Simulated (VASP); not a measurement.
# CdTe (F-43m) in VASP: a series of runs

The runs below take CdTe through single point, with PBE.

Program: VASP 6.6.1. These are calculated values, not measurements. Logs are shortened: lines on timing, memory, paths and dates and some standing lists are left out, and cuts for length are marked.

**Measured values to compare with.**

A printed reference work, data compilation reports, for a bulk crystal of CdTe at 0 K: band gap 1.607 eV.

The results are compared with them further down.

**1. The cell of the first run**

Symmetry: F-43m, No. 216, cubic system. Conventional cell: a = 6.431 Å, b = 6.431 Å, c = 6.431 Å, α = 90.00°, β = 90.00°, γ = 90.00°. Cd (site symmetry -43m) has 4 Te at 2.78 Å within 3.7 Å. Te (site symmetry -43m) has 4 Cd at 2.78 Å within 3.7 Å.

**2. Single point, PBE**

INCAR

```
SYSTEM = CdTe
PREC     = Accurate       ! precision mode
ENCUT    = 500            ! plane-wave cutoff, eV
EDIFF    = 1E-6           ! SCF threshold, eV
ISMEAR   = -1             ! smearing method
SIGMA    = 0.3            ! smearing width, eV
LREAL    = .False.        ! projectors in reciprocal space
LASPH    = .True.         ! aspherical terms in the spheres
NELM     = 120            ! most SCF steps
ALGO     = Normal         ! electronic algorithm
ISIF     = 2              ! what is computed and relaxed
LWAVE    = .False.        ! write WAVECAR
LCHARG   = .True.         ! write CHGCAR
GGA      = PE             ! functional
LELF     = .True.         ! ELF
LVHAR    = .True.       
NBANDS   = 16             ! bands
GGA_COMPAT= .False.
```

KPOINTS

```
regular mesh
0
Gamma
  5 5 5
  0 0 0
```

POSCAR

```
CdTe
1.0
    0.0000000000      3.2156479188      3.2156479188
    3.2156479188      0.0000000000      3.2156479188
    3.2156479188      3.2156479188      0.0000000000
Cd Te
1 1
Direct
    0.0000000000      0.0000000000      0.0000000000
    0.2500000000      0.2500000000      0.2500000000
```

Potentials or basis: VASP PAW PBE potentials, release 64 (Cd, Te).

Command:

```sh
$ cat potpaw_PBE.64/Cd/POTCAR potpaw_PBE.64/Te/POTCAR > POTCAR
$ mpirun -np 1 vasp_std > vasp.out
```

OUTCAR:

```text
SYSTEM = CdTe
   PREC = Accurate
   ENCUT = 500
   EDIFF = 1E-6
   ISMEAR = -1
   LREAL = .False.
   LASPH = .True.
   NELM = 120
   ISIF = 2
   GGA = PE

 ion  position               nearest neighbor table
   1  0.000  0.000  0.000-   2 2.78   2 2.78   2 2.78   2 2.78
   2  0.250  0.250  0.250-   1 2.78   1 2.78   1 2.78   1 2.78

  LATTYP: Found a face centered cubic cell.
 ALAT       =     6.4312958376

  Lattice vectors:

 A1 = (   0.0000000000,   3.2156479188,   3.2156479188)
 A2 = (   3.2156479188,   0.0000000000,   3.2156479188)
 A3 = (   3.2156479188,   3.2156479188,   0.0000000000)

Analysis of symmetry for initial positions (statically):
=====================================================================
 Subroutine PRICEL returns:
 Original cell was already a primitive cell.

 Routine SETGRP: Setting up the symmetry group for a
 face centered cubic supercell.

 Subroutine GETGRP returns: Found 24 space group operations
 (whereof 24 operations were pure point group operations)
 out of a pool of 48 trial point group operations.

The static configuration has the point symmetry T_d .

Analysis of symmetry for dynamics (positions and initial velocities):
=====================================================================
 Subroutine PRICEL returns:
 Original cell was already a primitive cell.

 Routine SETGRP: Setting up the symmetry group for a
 face centered cubic supercell.

 Subroutine GETGRP returns: Found 24 space group operations
 (whereof 24 operations were pure point group operations)
 out of a pool of 48 trial point group operations.

The dynamic configuration has the point symmetry T_d .

 Subroutine INISYM returns: Found 24 space group operations
 (whereof 24 operations are pure point group operations),
 and found     1 'primitive' translations

----------------------------------------------------------------------------------------

                                     Primitive cell

  volume of cell :      66.5021

  direct lattice vectors                    reciprocal lattice vectors
     0.000000000  3.215647919  3.215647919    -0.155489660  0.155489660  0.155489660
     3.215647919  0.000000000  3.215647919     0.155489660 -0.155489660  0.155489660
     3.215647919  3.215647919  0.000000000     0.155489660  0.155489660 -0.155489660

  length of vectors
     4.547612899  4.547612899  4.547612899     0.269315990  0.269315990  0.269315990

  position of ions in fractional coordinates (direct lattice)
     0.000000000  0.000000000  0.000000000
     0.250000000  0.250000000  0.250000000

  ion indices of the primitive-cell ions
   primitive index   ion index
                 1           1
                 2           2

----------------------------------------------------------------------------------------

 KPOINTS: regular mesh

Automatic generation of k-mesh.
 Grid dimensions read from file:
 generate k-points for:    5    5    5

 Generating k-lattice:

  Cartesian coordinates                     Fractional coordinates (reciprocal lattice)
    -0.031097932  0.031097932  0.031097932     0.200000000  0.000000000  0.000000000
     0.031097932 -0.031097932  0.031097932     0.000000000  0.200000000  0.000000000
     0.031097932  0.031097932 -0.031097932     0.000000000  0.000000000  0.200000000

  Length of vectors
     0.053863198  0.053863198  0.053863198

  Shift w.r.t. Gamma in fractional coordinates (k-lattice)
     0.000000000  0.000000000  0.000000000

 Subroutine IBZKPT returns following result:
 ===========================================

 Found     10 irreducible k-points:

 Following reciprocal coordinates:
            Coordinates               Weight
  0.000000  0.000000  0.000000      1.000000
  0.200000  0.000000  0.000000      8.000000
  0.400000  0.000000  0.000000      8.000000
  0.200000  0.200000  0.000000      6.000000
  0.400000  0.200000  0.000000     24.000000
 -0.400000  0.200000  0.000000     24.000000
 -0.200000  0.200000  0.000000     12.000000
  0.400000  0.400000  0.000000      6.000000
 -0.400000  0.400000  0.000000     12.000000
 -0.400000  0.400000  0.200000     24.000000
   k-points           NKPTS =     10   k-points in BZ     NKDIM =     10   number of bands    NBANDS=     16
   number of dos      NEDOS =    301   number of ions     NIONS =      2
   total plane-waves  NPLWV =  46656
   dimension x,y,z NGX =    36 NGY =   36 NGZ =   36
   dimension x,y,z NGXF=    72 NGYF=   72 NGZF=   72
   ions per type =               1   1
   NGX,Y,Z   is equivalent  to a cutoff of  13.16, 13.16, 13.16 a.u.
   NGXF,Y,Z  is equivalent  to a cutoff of  26.32, 26.32, 26.32 a.u.
 SYSTEM =  CdTe
   PREC   = accura    normal or accurate (medium, high low for compatibility)
   ISTART =      0    job   : 0-new  1-cont  2-samecut
   ICHARG =      2    charge: 1-file 2-atom 10-const
   ISPIN  =      1    spin polarized calculation?
   LNONCOLLINEAR =      F non collinear calculations
   LSORBIT =      F    spin-orbit coupling
   LASPH  =      T    aspherical Exc in radial PAW
   ENCUT  =  500.0 eV  36.75 Ry    6.06 a.u.   8.29  8.29  8.29*2*pi/ulx,y,z
   NELM   =    120;   NELMIN=  2; NELMDL= -5     # of ELM steps
   EDIFF  = 0.1E-05   stopping-criterion for ELM
   LREAL  =      F    real-space projection
   EDIFFG = 0.1E-04   stopping-criterion for IOM
   NSW    =      0    number of steps for IOM
   IBRION =     -1    ionic relax: 0-MD 1-quasi-New 2-CG
   NFREE  =      0    steps in history (QN), initial steepest desc. (CG)
   ISIF   =      2    stress and relaxation
   ISYM   =      2    0-nonsym 1-usesym 2-fastsym
   POTIM  = 0.5000    time-step for ionic-motion
   TEBEG  =    0.0;   TEEND  =   0.0 temperature during run
   PSTRESS=    0.0 pullay stress
   NELECT =      18.0000    total number of electrons
   NUPDOWN=      -1.0000    fix difference up-down
   EMIN   =  10.00;   EMAX   =-10.00  energy-range for DOS
   EFERMI =   0.00;   METHOD = LEGACY
   ISMEAR =    -1;   SIGMA  =   0.30  broadening in eV -4-tet -1-fermi 0-gaus
   EFERMI_NEDOS =   21; number of points for ismear=-14 and -15
   IALGO  =     38    algorithm
   IMIX   =      4    mixing-type and parameters
     AMIX     =   0.40;   BMIX     =  1.00
     AMIX_MAG =   1.60;   BMIX_MAG =  1.00
  volume/ion in A,a.u.               =      33.25       224.39
  Fermi-wavevector in a.u.,A,eV,Ry     =   1.058979  2.001179 15.258058  1.121436
  Thomas-Fermi vector in A             =   2.194307
   LORBIT       =      0    0 simple, 1 ext, 2 COOP (PROOUT), +10 PAW based schemes
   GGA     = PE    functional components
   LHFCALC =     F    Hartree Fock is set to
   AEXX    =    0.0000 exact exchange contribution
   IVDW    =     0    specifies the selected vdW correction
   LEPSILON=     F    determine dielectric tensor
   LRPA    =     F    only Hartree local field effects (RPA)
 non-spin polarized calculation
  energy-cutoff  :      500.00
  volume of cell :       66.50
 maximum number of plane-waves:      1700
 NGX is ok and might be reduce to    36
   NGX = 17   NGY = 17   NGZ = 17

 number of electron      17.9999994 magnetization

 Free energy of the ion-electron system (eV)
  ---------------------------------------------------
  ext. energy  EPLUGINS =         0.00000000
  ---------------------------------------------------
  free energy    TOTEN  =        -4.73484417 eV

  energy without entropy =       -4.69697876  energy(sigma->0) =       -4.71591146

 E-fermi :   3.3688     XC(G=0):  -8.6865

 val. band max:        2.5632691308   @ k =   0.0000   0.0000   0.0000
 cond. band min:       3.4043963529   @ k =   0.0000   0.0000   0.0000
 fundamental gap:      0.8411272221
 Fermi energy:         3.3688130036

 k-point     1 :       0.0000    0.0000    0.0000
  band No.  band energies     occupation
      1      -8.7448      2.00000
      2      -5.8073      2.00000
      3      -5.8073      2.00000
      4      -5.8073      2.00000
      5      -5.5294      2.00000
      6      -5.5294      2.00000
[... 8 lines left out ...]
     15      11.9600      0.00000
     16      11.9600      0.00000

 k-point     2 :       0.2000    0.0000    0.0000
  band No.  band energies     occupation
      1      -8.5993      2.00000
      2      -5.7802      2.00000
      3      -5.7802      2.00000
      4      -5.6807      2.00000
      5      -5.5307      2.00000
      6      -5.5307      2.00000
[... 8 lines left out ...]
     15      10.9824      0.00000
     16      11.0249      0.00000

 k-point     3 :       0.4000    0.0000    0.0000
  band No.  band energies     occupation
      1      -8.3655      2.00000
      2      -5.7446      2.00000
      3      -5.7446      2.00000
      4      -5.5228      2.00000
      5      -5.5228      2.00000
      6      -5.2773      2.00000
[... 8 lines left out ...]
     15      12.1010      0.00000
     16      12.1010      0.00000

 k-point     4 :       0.2000    0.2000    0.0000
  band No.  band energies     occupation
      1      -8.5517      2.00000
      2      -5.7513      2.00000
      3      -5.7513      2.00000
      4      -5.6884      2.00000
      5      -5.5347      2.00000
      6      -5.5182      2.00000
[... 8 lines left out ...]
     15      12.3027      0.00000
     16      12.4010      0.00000

 k-point     5 :       0.4000    0.2000    0.0000
  band No.  band energies     occupation
      1      -8.3500      2.00000
      2      -5.7232      2.00000
      3      -5.7076      2.00000
      4      -5.5790      2.00000
      5      -5.5119      2.00000
      6      -5.3154      2.00000
[... 8 lines left out ...]
     15      12.7945      0.00000
     16      12.9283      0.00000

 k-point     6 :      -0.4000    0.2000    0.0000
  band No.  band energies     occupation
      1      -8.2758      2.00000
      2      -5.7176      2.00000
      3      -5.7067      2.00000
      4      -5.5414      2.00000
      5      -5.5254      2.00000
      6      -5.0825      2.00000
[... 8 lines left out ...]
     15      11.8212      0.00000
     16      12.8098      0.00000

 k-point     7 :      -0.2000    0.2000    0.0000
  band No.  band energies     occupation
      1      -8.4257      2.00000
      2      -5.7484      2.00000
      3      -5.7359      2.00000
      4      -5.5457      2.00000
      5      -5.5407      2.00000
      6      -5.4316      2.00000
[... 8 lines left out ...]
     15      12.2101      0.00000
     16      12.8923      0.00000

 k-point     8 :       0.4000    0.4000    0.0000
  band No.  band energies     occupation
      1      -8.2485      2.00000
      2      -5.6505      2.00000
      3      -5.6505      2.00000
      4      -5.6380      2.00000
      5      -5.5000      2.00000
      6      -5.1555      2.00000
[... 8 lines left out ...]
     15      13.1662      0.00000
     16      15.1801      0.00000

 k-point     9 :      -0.4000    0.4000    0.0000
  band No.  band energies     occupation
      1      -8.2051      2.00000
      2      -5.6780      2.00000
      3      -5.6493      2.00000
      4      -5.5930      2.00000
      5      -5.5095      2.00000
      6      -4.9643      2.00000
[... 8 lines left out ...]
     15      12.6461      0.00000
     16      14.8003      0.00000

 k-point    10 :      -0.4000    0.4000    0.2000
  band No.  band energies     occupation
      1      -8.2325      2.00000
      2      -5.6871      2.00000
      3      -5.6802      2.00000
      4      -5.5686      2.00000
      5      -5.5212      2.00000
      6      -5.0198      2.00000
[... 8 lines left out ...]
     15      12.7241      0.00000
     16      14.7291      0.00000

------------------------ aborting loop because EDIFF is reached ----------------------------------------

  FORCE on cell =-STRESS in cart. coord.  units (eV):
  Direction    XX          YY          ZZ          XY          YZ          ZX
  --------------------------------------------------------------------------------------
  -------------------------------------------------------------------------------------
  Total        1.6757383      1.6757383      1.6757383     -0.0000000      0.0000000      0.0000000
  in kB       40.3720972     40.3720972     40.3720972     -0.0000000      0.0000000      0.0000000
  external PRESSURE =      40.3720972 kB  Pullay stress =       0.0000000 kB

 VOLUME and BASIS-vectors are now :
 -----------------------------------------------------------------------------
  energy-cutoff  :      500.00
  volume of cell :       66.50
      direct lattice vectors                 reciprocal lattice vectors
     0.000000000  3.215647919  3.215647919    -0.155489660  0.155489660  0.155489660
     3.215647919  0.000000000  3.215647919     0.155489660 -0.155489660  0.155489660
     3.215647919  3.215647919  0.000000000     0.155489660  0.155489660 -0.155489660

 POSITION                                       TOTAL-FORCE (eV/Angst)
 -----------------------------------------------------------------------------------
      0.00000      0.00000      0.00000        -0.000000     -0.000000     -0.000000
      1.60782      1.60782      1.60782         0.000000      0.000000      0.000000
 -----------------------------------------------------------------------------------
    total drift:                                0.000000      0.000000      0.000000

  FREE ENERGIE OF THE ION-ELECTRON SYSTEM (eV)
  ---------------------------------------------------
  free  energy   TOTEN  =        -4.7348441681 eV

  energy  without entropy=       -4.6969787610  energy(sigma->0) =       -4.71591146
```

Wall time 13 s (1 thread of Intel Xeon Platinum 8488C (Sapphire Rapids), shared host); peak memory 0.2 GiB.

What came out:

- Free energy: -4.7348 eV
- Pressure: 4.0 GPa
- Band gap on the k mesh: 0.84 eV, direct

Levels at points of the mesh, in eV from the valence-band top:
```tsv
k point	band 6	band 7	band 8	band 9	band 10	band 11	band 12	band 13
(0.00, 0.00, 0.00)	-8.09	0.00	0.00	0.00	0.84	4.58	4.58	4.58
```

Caveat: spin-orbit coupling is left out, which moves the levels of the heavy elements.

**3. Single point, PBE**

This run uses another cell than the first one, of 34.24 Å³/atom, 1.030 times its volume.

INCAR

```
SYSTEM = CdTe
  PREC = Accurate
  ENCUT = 500
  EDIFF = 1E-6
  ISMEAR = -1
  SIGMA = 0.3
  LREAL = .False.
  LASPH = .True.
  NELM = 120
  ALGO = Normal
  ISIF = 2
  LWAVE = .False.
  LCHARG = .True.
  GGA = PE
  LELF = .True.
  LVHAR = .True.
  NBANDS = 16
  GGA_COMPAT = .False.
```

KPOINTS

```
Automatic mesh
0
Gamma
  5 5 5
  0 0 0
```

POSCAR

```
CdTe
1.0
    0.0000000000      3.2471758892      3.2471758892
    3.2471758892      0.0000000000      3.2471758892
    3.2471758892      3.2471758892      0.0000000000
Cd Te
1 1
Direct
    0.0000000000      0.0000000000      0.0000000000
    0.2500000000      0.2500000000      0.2500000000
```

Potentials or basis: VASP PAW PBE potentials, release 64 (Cd, Te).

Command:

```sh
$ cat potpaw_PBE.64/Cd/POTCAR potpaw_PBE.64/Te/POTCAR > POTCAR
$ mpirun -np 1 vasp_std > vasp.out
```

It took 17 s on 1 thread of Intel Xeon Platinum 8488C (Sapphire Rapids), shared host; peak memory 0.2 GiB.

Results (log left out):

| Quantity | Value |
| --- | --- |
| Free energy | -4.7755 eV |
| Pressure | 2.6 GPa |
| Band gap on the k mesh | 0.75 eV, direct |

Levels at points of the mesh, in eV from the valence-band top:
```tsv
k point	band 5	band 6	band 7	band 8	band 9	band 10	band 11	band 12	band 13	band 14
(0.00, 0.00, 0.00)	-8.01	-8.01	0.00	0.00	0.00	0.75	4.61	4.61	4.61	7.46
```

Caveat: spin-orbit coupling is left out, which moves the levels of the heavy elements.

**4. Single point, PBE**

This run uses another cell than the first one, of 35.23 Å³/atom, 1.059 times its volume.

INCAR

```
SYSTEM = CdTe
PREC     = Accurate       ! precision mode
ENCUT    = 500            ! plane-wave cutoff, eV
EDIFF    = 1E-6           ! SCF threshold, eV
ISMEAR   = -1             ! smearing method
SIGMA    = 0.3            ! smearing width, eV
LREAL    = .FALSE.        ! projectors in reciprocal space
LASPH    = .TRUE.         ! aspherical terms in the spheres
NELM     = 120            ! most SCF steps
ALGO     = Normal         ! electronic algorithm
ISIF     = 2              ! what is computed and relaxed
LWAVE    = .FALSE.        ! write WAVECAR
LCHARG   = .FALSE.        ! write CHGCAR
GGA      = PE             ! functional
NBANDS   = 16             ! bands
GGA_COMPAT= .FALSE.
```

KPOINTS

```
Automatic mesh
0
G
  5 5 5
  0 0 0
```

POSCAR

```
CdTe
1.0
    0.0000000000      3.2781032353      3.2781032353
    3.2781032353      0.0000000000      3.2781032353
    3.2781032353      3.2781032353      0.0000000000
Cd Te
1 1
Direct
    0.0000000000      0.0000000000      0.0000000000
    0.2500000000      0.2500000000      0.2500000000
```

Command:

```sh
$ cat potpaw_PBE.64/Cd/POTCAR potpaw_PBE.64/Te/POTCAR > POTCAR
$ mpirun -np 1 vasp_std > vasp.out
```

It took 18 s on 1 thread of Intel Xeon Platinum 8488C (Sapphire Rapids), shared host; peak memory 0.2 GiB.

Results (log left out):

```
Free energy            : -4.7998 eV
Pressure               : 1.4 GPa
Band gap on the k mesh : 0.67 eV, direct
```

Levels at points of the mesh, in eV from the valence-band top:
| k point | band 5 | band 6 | band 7 | band 8 | band 9 | band 10 | band 11 | band 12 | band 13 | band 14 |
| --- | --- | --- | --- | --- | --- | --- | --- | --- | --- | --- |
| (0.00, 0.00, 0.00) | -7.94 | -7.94 | 0.00 | 0.00 | 0.00 | 0.67 | 4.62 | 4.62 | 4.62 | 7.42 |

Caveat: spin-orbit coupling is left out, which moves the levels of the heavy elements.

**5. The runs side by side**

| cell | gap on the mesh (eV) | pressure (GPa) |
| --- | --- | --- |
| a = 4.548 Å, angles 60.0°, 2 atoms | 0.84 | 4.0 |
| a = 4.592 Å, angles 60.0°, 2 atoms | 0.75 | 2.6 |
| a = 4.636 Å, angles 60.0°, 2 atoms | 0.67 | 1.4 |

Alike in all rows: task single point; level PBE; potentials or basis VASP PAW PBE potentials, release 64 (Cd, Te); no spin polarisation; k mesh 5 × 5 × 5; cutoff (eV) 500; smearing fermi-dirac 0.3 eV.

Caveats: spin-orbit coupling is left out, which moves the levels of the heavy elements.

Total energies depend on the potentials used, so only differences within one code and one set of settings carry meaning.

**6. Comparison with measurements**

Step 3. A measured gap of CdTe is 1.607 eV (0 K; a printed reference work, data compilation); the calculated 0.75 eV misses it by -0.86 eV. Spin-orbit coupling on Cd, Te is left out. The value is that of PBE, without temperature or zero-point motion. Semilocal functionals fall short of measured gaps as a rule.

Step 4. Against the measured gap of CdTe, 1.607 eV (0 K; a printed reference work, data compilation), the calculated 0.67 eV is off by -0.94 eV. Spin-orbit coupling on Cd, Te is left out. The value is that of PBE, without temperature or zero-point motion. Semilocal functionals fall short of measured gaps as a rule.
